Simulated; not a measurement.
**TiO2: response to strain**

Aim: deform TiO2 (zz strain of +1 %) and compute stress, forces and field gradients with LAPW, PAW and all-electron datasets made for the crystal.

Program: an electronic-structure code. Level of theory: DFT PBE, scalar-relativistic. These are calculated values, not measurements.

**What is known from experiment.**

**Q: What are the cell and the bond lengths?**

A: Anatase is tetragonal, space group I4₁/amd, with compiled cell edges a = 3.7842 Å and c = 9.5146 Å [6]. A compiled EXAFS result, taken at the Ti K edge, puts the six nearest oxygens at an average of 1.97 Å from titanium [7]; the shell in fact consists of four shorter and two slightly longer bonds. The handbook density of 3.84 g/cm³ [8] is a little over 1% below what this cell implies for stoichiometric TiO₂. The density therefore suits a rough check only.

**Q: Where does direct optical absorption set in?**

A: Ellipsometry at 20 K on an undoped single crystal shows a sharp peak at 3.79 eV for light polarized perpendicular to c, with an Urbach tail below it, and a broader feature at 4.61 eV [5]. For light polarized along c the peak is at 4.13 eV [5]. The 3.79 and 4.13 eV peaks stay in place in a crystal n-doped to 2 × 10¹⁹ cm⁻³ [5]. The source reports strongly bound excitons in anatase [5], so the 3.79 eV peak is not the direct quasiparticle gap, which lies higher by roughly 0.2 eV. The smallest gap is indirect and lies below the peak.

**Q: Where are the Raman lines?**

A: In a commercial powder with crystallites of about 200 nm, excited at 514.5 nm, the Eg modes are at 143.0 (at 298 K), 197.8 and 638.4 cm⁻¹, and the lower B1g mode is at 394.8 cm⁻¹, all at room temperature and within ±0.6 cm⁻¹ [2]. A single position, 516.1 cm⁻¹, is given for both A1g and the upper B1g mode [2], so it cannot test the splitting between them.

**Q: How do the infrared modes respond to strain?**

A: Single-crystal values quoted from earlier work put the two transverse Eu modes at 262.0 and 435 cm⁻¹, and the A2u mode at 367 cm⁻¹ [9]. Epitaxial films on (110) NdGaO₃, stretched in the plane and compressed along c, have lower Eu frequencies at room temperature. In a 20 nm film strained by 1.67% along a and 1.44% along b, the lower mode is at 242.7 or 244.6 cm⁻¹, depending on polarization, and the upper one at 425.8 or 424.9 cm⁻¹ [9]. In films of 80 and 100 nm, with strains of 0.8% or less, the lower mode lies between 252.8 and 257.3 cm⁻¹ [9]. The source regards the shifts in these two films as equal within error, and argues from the small Eu shifts that a dramatic softening of the A2u mode is unlikely [9].

**Q: What is its thermochemistry at room temperature?**

A: Compiled values give an enthalpy of formation from the elements of −224.6 kcal/mol at 298.15 K [1], a standard entropy of 49.9 J/(mol K) at 298 K [3] and a heat capacity Cp of 55.3 J/(mol K) at 298.15 K [4]. The enthalpy is too coarse a test for the energy difference between anatase and rutile, which is only a few kJ/mol.

Sources

[1] a printed reference work, on thermochemical properties of inorganic elements and compounds
[2] "Contactless Temperature Sensing at the Microscale Based on Titanium Dioxide Raman Thermometry" (2021, doi:10.3390/bios11040102)
[3] a printed reference work, on thermochemistry of titanium hydride, halides, oxides, carbide, nitride
[4] a printed reference work, on heat capacities of inorganic compounds
[5] "Strongly bound excitons in anatase TiO2 single crystals and nanoparticles" (2016, arXiv:1601.01244)
[6] a printed reference work, on octahedral connectivity and titanium dioxide polymorph structures
[7] a printed reference work, on structure of silica sonogels and aerogels
[8] a printed reference work, on physical properties and thermochemistry of common oxides
[9] "No clear evidence of ferroelectric order in tensile-strained anatase-TiO2 thin films grown on (110) NdGaO3 substrates" (2016, arXiv:1602.02571)

The runs below aren't set against these values.

**1. The structure to begin with**

It takes space group I4_1/amd (No. 141, tetragonal). Conventional cell: a = 3.785 Å, b = 3.785 Å, c = 9.514 Å, α = 90.00°, β = 90.00°, γ = 90.00°. Around Ti (site symmetry -4m2) lie 6 O at 1.94 to 1.97 Å. O (site symmetry 2mm) is surrounded by 3 Ti at 1.94 to 1.97 Å.

As a file:

```cif
data_structure
_symmetry_space_group_name_H-M 'P 1'
_symmetry_Int_Tables_number 1
_cell_length_a 5.4582
_cell_length_b 5.4582
_cell_length_c 5.4582
_cell_angle_alpha 139.426
_cell_angle_beta 139.426
_cell_angle_gamma 58.726
_cell_volume 68.15
loop_
_atom_site_label
_atom_site_type_symbol
_atom_site_fract_x
_atom_site_fract_y
_atom_site_fract_z
_atom_site_occupancy
Ti1 Ti 0.00000 0.00000 0.00000 1
Ti2 Ti 0.75000 0.25000 0.50000 1
O1 O 0.20660 0.20660 0.00000 1
O2 O 0.95660 0.45660 0.50000 1
O3 O 0.54340 0.04340 0.50000 1
O4 O 0.79340 0.79340 0.00000 1
```

Atoms are numbered in the order of the input: Ti1, Ti2, O3, O4, O5, O6.

**2. The deformed structure**

Space group I4_1/amd before, I4_1/amd after.

**3. All-electron LAPW**

The input, input.yaml:

```yaml
crystal:
  lattice:
    - [-1.8925, 1.8925, 4.80457]
    - [1.8925, -1.8925, 4.80457]
    - [1.8925, 1.8925, -4.80457]
  atoms:
    - { symbol: Ti, position: [0.0, 0.0, 0.0] }
    - { symbol: Ti, position: [0.75, 0.25, 0.5] }
    - { symbol: O, position: [0.2066, 0.2066, 0.0] }
    - { symbol: O, position: [0.9566, 0.4566, 0.5] }
    - { symbol: O, position: [0.5434, 0.0434, 0.5] }
    - { symbol: O, position: [0.7934, 0.7934, 0.0] }
kpoints:
  mp_grid: { grid: [13, 13, 13] }
  band_path:
    path:
      - [0.0, 0.0, 0.0]
      - [0.0, 0.0, 0.5]
      - [0.25, 0.25, 0.25]
      - [0.0, 0.5, 0.0]
      - [0.0, 0.0, 0.0]
      - [0.5, 0.5, -0.5]
      - [0.2887884776, 0.7112115224, -0.2887884776]
      - [-0.2887884776, 0.2887884776, 0.2887884776]
      - [0.0, 0.0, 0.0]
    npoints: 5
scf:
  occupations: { method: fermi_dirac, width: 0.08 }
hamiltonian:
  xc: pbe
  pseudopotentials: { kind: all_electron, lapw: { basis_error: 0.001 } }
output:
  forces: true
  stress: true
  eigenvalues: true
```

Command:

```console
> dft run input.yaml --threads 2 --pin off --max-ram 6144MiB --backend cpu --events-out ev --progress --plain --runs-dir out
```

The program printed:

```text
LAPW: plane waves up to 10.413 Å⁻¹, error target 1.0e-3 eV per atom; small_component_spin mean_spin; O in spheres of 0.903 Å, 8 of its electrons in bands, Dirac shells []; Ti in spheres of 1.035 Å, 20 of its electrons in bands, Dirac shells []
Engine: dft
Pseudopotentials: kind: all_electron
Pseudopotential: Ti, LAPW, valence charge 20, Koelling and Harmon's equation, gaussian nucleus
Pseudopotential: O, LAPW, valence charge 8, Koelling and Harmon's equation, gaussian nucleus
Functional definition: PBE
  parameter kappa = 0.804
  parameter beta = 0.06672455060314922
  exchange = pbe_x(kappa = kappa, mu = beta*pi^2/3)
  correlation = pbe_c(beta = beta)
Crystal: 6 atoms, lattice volume = 68.831 Å³
Basis set: ecut = 413.1162930570757 eV, 1299 PW (Γ), FFT grids on a1+a3, a2+a3, a3, exchange–correlation at level 2
Bands: 44, of which v1, the nominal top of the filled ones, is band 36 counted from 1 (35 counted from 0)
Symmetry: 16 space group operations
Space group: I41/amd (ITA 141), of the structure as read, at distance tolerance 4.1e-5 Å
k-points: 196 of 2197
Non-local potential: Ti, projectors of the file, none
Non-local potential: O, projectors of the file, none
Initial density: superposition of atomic densities (chi_scale 0.1, normalization cell, long waves kept (reshape's long-wave potential 0.00 eV rms))
Initial wavefunctions: plane waves of lowest kinetic energy (no species holds an atomic orbital)
Functional: x = pbe(κ = 0.804, μ = 0.2195149727645171), c = pbe(β = 0.06672455060314922)
iter 1 solved again at ethr=2.80e-2 eV; its pass at ethr=1.00e-1 eV (dr2=2.02e1 eV) is discarded
SCF iter   1: F=—  HF=-54678.225136 eV  |F-HF|=—  |Δ(HF+E_count)|=         —  Δρ=1.65e-1  dr2=2.02e1  ethr=2.80e-2  ⟨swp⟩=2.0  Hψ=55739  notcnv=0
preconditioner: auto → Resta (q_TF=auto, 2.749 Å⁻¹)  ε∞=3.3  [insulator: Δε(μ)=6.373 eV  Ē_g=19.738 eV  σ=0.080 eV  W_gap=1.00  n_scr=32 (ndim 8)  ℏωp=29.7 eV  f_vac=0.043  D(μ)=0.00/eV (n_scr^D=0)  ε∞_Penn≈3.3]
SCF iter   2: F=—  HF=-54672.527620 eV  |F-HF|=—  |Δ(HF+E_count)|=    5.70e0  Δρ=1.17e-1  dr2=1.14e1  ethr=2.80e-2  ⟨swp⟩=3.0  Hψ=27745  notcnv=0
preconditioner: auto → Kerker (q_TF=auto, 2.749 Å⁻¹)  [metal: Δε(μ)=0.073 eV  Ē_g=8.586 eV  σ=0.080 eV  W_gap=0.22  n_scr=32 (ndim 8)  ℏωp=25.3 eV  f_vac=0.096  D(μ)=0.39/eV (n_scr^D=0)]
SCF iter   3: F=—  HF=-54669.217496 eV  |F-HF|=—  |Δ(HF+E_count)|=    3.31e0  Δρ=6.11e-2  dr2=2.89e0  ethr=1.58e-2  ⟨swp⟩=3.0  Hψ=26365  notcnv=0
SCF iter   4: F=—  HF=-54668.553697 eV  |F-HF|=—  |Δ(HF+E_count)|=   6.64e-1  Δρ=2.01e-2  dr2=3.47e-1  ethr=4.01e-3  ⟨swp⟩=2.0  Hψ=28029  notcnv=0
SCF iter   5: F=—  HF=-54668.691594 eV  |F-HF|=—  |Δ(HF+E_count)|=         —  Δρ=1.89e-2  dr2=3.33e-1  ethr=4.82e-4  ⟨swp⟩=2.0  Hψ=28028  notcnv=0
the basis was enlarged: its passes take 390.0 KiB over the memory plan, 2 of 2 planned eigensolver slots
SCF iter   6: F=—  HF=-54668.593445 eV  |F-HF|=—  |Δ(HF+E_count)|=   9.81e-2  Δρ=6.83e-3  dr2=5.06e-2  ethr=4.63e-4  ⟨swp⟩=2.0  Hψ=26958  notcnv=0
SCF iter   7: F=—  HF=-54668.587132 eV  |F-HF|=—  |Δ(HF+E_count)|=   6.31e-3  Δρ=2.47e-3  dr2=8.04e-3  ethr=7.03e-5  ⟨swp⟩=2.0  Hψ=26460  notcnv=0
SCF iter   8: F=—  HF=-54668.587781 eV  |F-HF|=—  |Δ(HF+E_count)|=   6.49e-4  Δρ=1.06e-3  dr2=1.25e-3  ethr=1.12e-5  ⟨swp⟩=3.0  Hψ=26921  notcnv=0
SCF iter   9: F=—  HF=-54668.587648 eV  |F-HF|=—  |Δ(HF+E_count)|=   1.33e-4  Δρ=4.91e-4  dr2=2.30e-4  ethr=1.74e-6  ⟨swp⟩=2.1  Hψ=26535  notcnv=0
iter 10 solved again at ethr=6.30e-9 eV; its pass at ethr=3.19e-7 eV (dr2=4.54e-6 eV) is discarded
SCF iter  10: F=—  HF=-54668.587578 eV  |F-HF|=—  |Δ(HF+E_count)|=   7.02e-5  Δρ=7.05e-5  dr2=4.50e-6  ethr=6.30e-9  ⟨swp⟩=2.0  Hψ=43941  notcnv=0
SCF iter  11: F=—  HF=-54668.587568 eV  |F-HF|=—  |Δ(HF+E_count)|=   9.48e-6  Δρ=2.38e-5  dr2=4.40e-7  ethr=6.25e-9  ⟨swp⟩=3.0  Hψ=26889  notcnv=0
SCF iter  12: F=-54668.587568 eV  HF=-54668.587568 eV  |F-HF|=1.84e-8  |Δ(HF+E_count)|=   7.95e-8  Δρ=5.82e-6  dr2=2.21e-8  ethr=6.11e-10  ⟨swp⟩=3.0  Hψ=26991  notcnv=0
SCF 1 converged in 12 iterations: F = -54668.587568 eV  dr2 = 2.21e-8
NSCF: frozen V_eff on 41 k-points
SCF converged after 12 iterations
Free energy (F): -54668.587568 eV
Harris-Foulkes:  -54668.587568 eV  (|F-HF|=1.84e-8)
Internal energy: -54668.587568 eV  (E = F + TS)
E sigma→0 (E₀):  -54668.587568 eV
Entropy (-TS):   -0.000000 eV (-0.000 meV/atom)
Fermi energy:    8.603955 eV
--- Per-component energies (eV) ---
  E_band       = -11686.652291
  E_kinetic    = 55108.507728
  E_xc         = -3226.907700
  E_electrostatic = -106550.187596  (all electrons and nuclei)
  E_smearing   = -0.000000  (= −TS)
  E_closure    = 0.000000  (closes the sum)
  E_atoms      = -54616.856114  (free atoms, spherical and without spin; not in F)
  Σ components = -54668.587568   (vs F -54668.587568, Δ=0.00e0)
  Basis errors (estimates in eV, not in F): energy 4.6e-4 per atom: plane waves 4.1e-4 (2.5e-4 summed), levels above the bands 1.9e-25, relativity 4.4e-8, radial functions 4.6e-5, core shells 3.0e-13; eigenvalues (radial functions only) 1.8e-6; not estimated: angular momenta, meshes, grids; target (lapw.basis_error) 1.0e-3; muffin-tin radii O 0.903 Å, Ti 1.035 Å
--- Forces (eV/Å), atoms counted from 1 ---
  atom   1  Ti    -0.00000000    -0.00000000     0.00000000
  atom   2  Ti     0.00000000    -0.00000000     0.00000000
  atom   3  O      0.00000000    -0.00000000     0.14452757
  atom   4  O      0.00000000    -0.00000000     0.14452757
  atom   5  O     -0.00000000    -0.00000000    -0.14452757
  atom   6  O      0.00000000     0.00000000    -0.14452757
  max |Σ_I F_I| component: 4.61e-18 eV/Å
--- Stress (GPa, compression-positive) ---
        3.134924       0.000000       0.000000
        0.000000       3.134924      -0.000000
        0.000000      -0.000000       4.449539
  P = ⅓ Tr σ = 3.5731 GPa (35.731 kbar)
--- Band table (eV; the first three rows and the last of 196) ---
  k-point 0: bands = ["-523.6425", "-523.6425", "-496.5176", "-496.5176", "-496.5176", "-496.5176", "-430.8746", "-430.8746", "-430.8677", "-430.8677", "-430.8677", "-430.8677", "-48.9089", "-48.8521", "-25.3797", "-25.1462", "-25.1462", "-25.0786", "-25.0786", "-24.9968", "-10.1856", "-9.1533", "-9.0508", "-8.6807", "3.4854", "3.6062", "3.6062", "4.0350", "5.3948", "5.3948", "5.4353", "6.6570", "6.6686", "6.6686", "6.9934", "6.9934", "9.5779", "10.2848", "11.4907", "11.4907", "11.4956", "11.4956", "12.4916", "12.6957"]
  k-point 1: bands = ["-523.6425", "-523.6425", "-496.5176", "-496.5176", "-496.5176", "-496.5176", "-430.8746", "-430.8746", "-430.8677", "-430.8677", "-430.8677", "-430.8677", "-48.9078", "-48.8527", "-25.3790", "-25.1570", "-25.1499", "-25.0846", "-25.0788", "-24.9947", "-10.1292", "-9.1192", "-9.0268", "-8.6650", "3.4773", "3.4804", "3.5387", "4.0400", "5.2756", "5.4598", "5.5081", "6.5229", "6.5475", "6.6783", "6.6977", "7.0728", "9.8431", "10.3275", "11.1999", "11.3373", "11.3886", "11.4554", "12.7757", "12.8430"]
  k-point 2: bands = ["-523.6425", "-523.6425", "-496.5176", "-496.5176", "-496.5176", "-496.5176", "-430.8746", "-430.8746", "-430.8677", "-430.8677", "-430.8677", "-430.8677", "-48.9047", "-48.8544", "-25.3770", "-25.1852", "-25.1599", "-25.1013", "-25.0785", "-24.9915", "-9.9680", "-9.0265", "-8.9584", "-8.6220", "3.2047", "3.3714", "3.4512", "4.0792", "4.9886", "5.4994", "5.6036", "6.0682", "6.1892", "6.2692", "6.7700", "7.1942", "10.3796", "10.4049", "10.7713", "11.1769", "11.1909", "11.4738", "12.9428", "13.5019"]
  k-point 195: bands = ["-523.6425", "-523.6425", "-496.5176", "-496.5176", "-496.5176", "-496.5176", "-430.8746", "-430.8746", "-430.8677", "-430.8677", "-430.8677", "-430.8677", "-48.8809", "-48.8801", "-25.2091", "-25.1948", "-25.1679", "-25.1570", "-25.0562", "-25.0558", "-9.6100", "-9.5768", "-8.9422", "-8.9228", "3.5133", "3.6914", "3.7802", "3.8213", "5.3116", "5.3897", "6.0767", "6.1362", "6.1855", "6.2632", "7.2382", "7.2489", "9.9590", "10.0467", "11.1305", "11.2152", "11.4824", "11.7930", "12.4191", "12.6398"]
```

Wall time 80 s (2 threads of Intel Xeon 6975P-C (Granite Rapids), shared host); peak memory 1.8 GiB.

This run gives: pressure 3.57 GPa; gap 2.16 eV, indirect from Γ–X to Γ; largest force 0.145 eV/Å.

**4. PAW with frozen cores**

The input, input.yaml:

```yaml
crystal:
  lattice:
    - [-1.8925, 1.8925, 4.80457]
    - [1.8925, -1.8925, 4.80457]
    - [1.8925, 1.8925, -4.80457]
  atoms:
    - { symbol: Ti, position: [0.0, 0.0, 0.0] }
    - { symbol: Ti, position: [0.75, 0.25, 0.5] }
    - { symbol: O, position: [0.2066, 0.2066, 0.0] }
    - { symbol: O, position: [0.9566, 0.4566, 0.5] }
    - { symbol: O, position: [0.5434, 0.0434, 0.5] }
    - { symbol: O, position: [0.7934, 0.7934, 0.0] }
kpoints:
  mp_grid: { grid: [13, 13, 13] }
scf:
  occupations: { method: fermi_dirac, width: 0.08 }
hamiltonian:
  xc: pbe
  pseudopotentials: { kind: paw }
output:
  forces: true
  stress: true
  eigenvalues: true
  efg: { contact_densities: true }
```

Command:

```console
> dft run input.yaml --threads 2 --pin off --max-ram 6144MiB --backend cpu --events-out ev --progress --plain --runs-dir out
```

The program printed:

```text
basis.fft_grid_basis auto: the FFT boxes are laid along the combinations [[1, 0, 1], [0, 1, 1], [0, 0, 1]] of the cell's own vectors, 3.785, 3.785 and 5.500 Å long. The dense box has 27×27×40 points. Along the cell's own vectors, as sized, it would have 40×40×40, 2.19 times as many. Of the 16 symmetry operations that the crystal satisfies within crystal.symmetry.tolerance (time reversal apart; of a slab, those that keep its plane) the dense box along the cell's own vectors carries 16, and the one as laid loses 14 of those. basis.fft_grid_basis: typed keeps the cell's own vectors: state it where this run's energies or levels are differenced outside the engine with another run's, or held beside a run that keeps those vectors.
[... 1 set-up line as earlier in the session ...]
Pseudopotentials: kind: paw
Pseudopotential: Ti, paw, valence charge 12, recommended cutoff 420 eV (normal)
Pseudopotential: O, paw, valence charge 6, recommended cutoff 420 eV (normal)
[... 5 set-up lines as earlier in the session ...]
Crystal: 6 atoms, lattice volume = 68.831 Å³
Basis set: ecut = 420 eV, 1341 PW (Γ), FFT grids on a1+a3, a2+a3, a3, exchange–correlation on 54×54×80 points (8 copies of the dense FFT grid, shifted against one another)
Bands: 30, of which v1, the nominal top of the filled ones, is band 24 counted from 1 (23 counted from 0)
[... 2 set-up lines as earlier in the session ...]
k-points: 196 of 2197
Non-local potential: Ti, projectors of the file, l = 0: 3, l = 1: 2, l = 2: 3, l = 3: 1
Non-local potential: O, projectors of the file, l = 0: 2, l = 1: 2, l = 2: 1
PAW form: soft (Blöchl's): semilocal exchange-correlation on the pseudo side does not see the compensation charge
PAW one-centre angular grid: Ti, 590 points (default); XC on 64 Gauss nodes
PAW one-centre angular grid: O, 110 points (default); XC on 64 Gauss nodes
Initial density: superposition of atomic densities (neutral atoms: chi_scale 0, normalization atom), corrected by the library's trained network
Initial wavefunctions: pseudopotential atomic-orbital guess
[... 1 set-up line as earlier in the session ...]
SCF iter   1: F=—  HF=-7277.484825 eV  |F-HF|=—  |Δ(HF+E_count)|=         —  Δρ=3.40e-3  dr2=2.69e-3  ethr=1.77e-3  ⟨swp⟩=4.5  Hψ=23774  notcnv=0
preconditioner: auto → none  [insulator: Δε(μ)=2.175 eV  Ē_g=9.620 eV  σ=0.080 eV  W_gap=1.00  n_scr=14 (ndim 8)  ℏωp=25.3 eV  f_vac=0.104  D(μ)=0.00/eV (n_scr^D=0)  ε∞_Penn≈7.9]
SCF iter   2: F=—  HF=-7277.486498 eV  |F-HF|=—  |Δ(HF+E_count)|=   1.67e-3  Δρ=2.29e-3  dr2=2.36e-3  ethr=5.61e-6  ⟨swp⟩=2.6  Hψ=11233  notcnv=0
SCF iter   3: F=—  HF=-7277.486604 eV  |F-HF|=—  |Δ(HF+E_count)|=   1.06e-4  Δρ=1.49e-3  dr2=1.04e-3  ethr=4.93e-6  ⟨swp⟩=2.0  Hψ=8828  notcnv=0
SCF iter   4: F=—  HF=-7277.486739 eV  |F-HF|=—  |Δ(HF+E_count)|=   1.36e-4  Δρ=5.60e-4  dr2=1.30e-4  ethr=2.17e-6  ⟨swp⟩=2.0  Hψ=6984  notcnv=0
SCF iter   5: F=—  HF=-7277.486786 eV  |F-HF|=—  |Δ(HF+E_count)|=   4.64e-5  Δρ=9.36e-5  dr2=3.04e-6  ethr=2.72e-7  ⟨swp⟩=2.0  Hψ=7823  notcnv=0
SCF iter   6: F=—  HF=-7277.486612 eV  |F-HF|=—  |Δ(HF+E_count)|=   1.73e-4  Δρ=1.27e-5  dr2=2.68e-8  ethr=2.08e-10  ⟨swp⟩=4.4  Hψ=27277  notcnv=0
SCF iter   7: F=-7277.486612 eV  HF=-7277.486612 eV  |F-HF|=1.67e-10  |Δ(HF+E_count)|=   6.80e-8  Δρ=2.14e-6  dr2=1.67e-9  ethr=5.57e-11  ⟨swp⟩=2.0  Hψ=21091  notcnv=0
SCF 1 converged in 7 iterations: F = -7277.486612 eV  dr2 = 1.67e-9
SCF converged after 7 iterations
Free energy (F): -7277.486612 eV
Harris-Foulkes:  -7277.486612 eV  (|F-HF|=1.67e-10)
Internal energy: -7277.486612 eV  (E = F + TS)
E sigma→0 (E₀):  -7277.486612 eV
Entropy (-TS):   -0.000000 eV (-0.000 meV/atom)
Fermi energy:    8.360069 eV
--- Per-component energies (eV) ---
  E_band       = -461.191185
  E_kinetic    = 1247.401912
  E_local      = -3593.501690  (includes V_loc(G=0)·N_el)
  E_nonlocal   = 196.514141
  E_hartree    = 1394.147391
  E_xc         = -492.701596
  E_vxc        = -623.945825  (∫ρ·V_xc dr)
  E_paw        = -2722.142407  (= ΣΔE_a)
  E_vpaw       = -475.965754  (= ΣTr[D̂ρ^β])
  E_aug_tail   = 0.010117  (compensation charges beyond the density's cutoff)
  E_ewald      = -3307.214480
  E_smearing   = -0.000000  (= −TS)
  E_closure    = 0.000000  (closes the sum)
  Σ components = -7277.486612   (vs F -7277.486612, Δ=0.00e0)
--- Forces (eV/Å), atoms counted from 1 ---
  atom   1  Ti    -0.00000000    -0.00000000     0.00000000
  atom   2  Ti     0.00000000     0.00000000     0.00000000
  atom   3  O      0.00000000    -0.00000000     0.14133378
  atom   4  O      0.00000000    -0.00000000     0.14133378
  atom   5  O     -0.00000000     0.00000000    -0.14133378
  atom   6  O      0.00000000    -0.00000000    -0.14133378
  max |Σ_I F_I| component: 5.55e-17 eV/Å
--- Stress (GPa, compression-positive) ---
        3.114919       0.000000       0.000000
        0.000000       3.114919       0.000000
        0.000000       0.000000       4.425694
  P = ⅓ Tr σ = 3.5518 GPa (35.518 kbar)
--- PAW observables at the nuclei: V_zz in 10²¹ V/m², potentials from the cell's mean, atoms counted from 1 ---
  atom   1  Ti V_zz =    +0.739543   η = 0.0000   by run symmetry: allowed
            electrostatic potential = -2525.629886 V   contact ρ = 56792.229013 e/Å³
  atom   2  Ti V_zz =    +0.739543   η = 0.0000   by run symmetry: allowed
            electrostatic potential = -2525.629886 V   contact ρ = 56792.229013 e/Å³
  atom   3  O  V_zz =    +1.888690   η = 0.3147   by run symmetry: allowed
            electrostatic potential = -623.249480 V   contact ρ = 2157.377714 e/Å³
  atom   4  O  V_zz =    +1.888690   η = 0.3147   by run symmetry: allowed
            electrostatic potential = -623.249480 V   contact ρ = 2157.377714 e/Å³
  atom   5  O  V_zz =    +1.888690   η = 0.3147   by run symmetry: allowed
            electrostatic potential = -623.249480 V   contact ρ = 2157.377714 e/Å³
  atom   6  O  V_zz =    +1.888690   η = 0.3147   by run symmetry: allowed
            electrostatic potential = -623.249480 V   contact ρ = 2157.377714 e/Å³
--- Band table (eV; the first three rows and the last of 196) ---
  k-point 0: bands = ["-49.1509", "-49.0937", "-25.6193", "-25.3858", "-25.3858", "-25.3180", "-25.3180", "-25.2356", "-10.4334", "-9.3989", "-9.2954", "-8.9254", "3.2403", "3.3619", "3.3619", "3.7896", "5.1491", "5.1491", "5.1884", "6.4122", "6.4230", "6.4230", "6.7478", "6.7478", "9.3373", "10.0419", "11.2475", "11.2475", "11.2497", "11.2497"]
  k-point 1: bands = ["-49.1498", "-49.0943", "-25.6186", "-25.3966", "-25.3894", "-25.3240", "-25.3182", "-25.2334", "-10.3769", "-9.3647", "-9.2713", "-8.9097", "3.2321", "3.2360", "3.2944", "3.7947", "5.0300", "5.2140", "5.2614", "6.2775", "6.3021", "6.4334", "6.4521", "6.8273", "9.6019", "10.0844", "10.9573", "11.0921", "11.1454", "11.2098"]
  k-point 2: bands = ["-49.1467", "-49.0961", "-25.6166", "-25.4248", "-25.3993", "-25.3406", "-25.3179", "-25.2301", "-10.2155", "-9.2719", "-9.2030", "-8.8668", "2.9605", "3.1266", "3.2059", "3.8339", "4.7429", "5.2539", "5.3574", "5.8228", "5.9440", "6.0237", "6.5245", "6.9481", "10.1360", "10.1625", "10.5294", "10.9320", "10.9482", "11.2286"]
  k-point 195: bands = ["-49.1227", "-49.1219", "-25.4486", "-25.4340", "-25.4076", "-25.3963", "-25.2956", "-25.2952", "-9.8563", "-9.8232", "-9.1872", "-9.1677", "3.2690", "3.4475", "3.5343", "3.5758", "5.0661", "5.1441", "5.8309", "5.8909", "5.9401", "6.0174", "6.9917", "7.0025", "9.7173", "9.8047", "10.8838", "10.9681", "11.2401", "11.5505"]
```

Wall time 5.8 s (2 threads of Intel Xeon 6975P-C (Granite Rapids), shared host); peak memory 0.61 GiB.

This run gives: pressure 3.55 GPa; gap on the k mesh 2.16 eV (an odd mesh misses the zone boundary); largest force 0.141 eV/Å; Vzz Ti1 0.74 (η = 0.00), O3 1.89 (η = 0.31) (10²¹ V/m²).

[end of part 1 of 2]
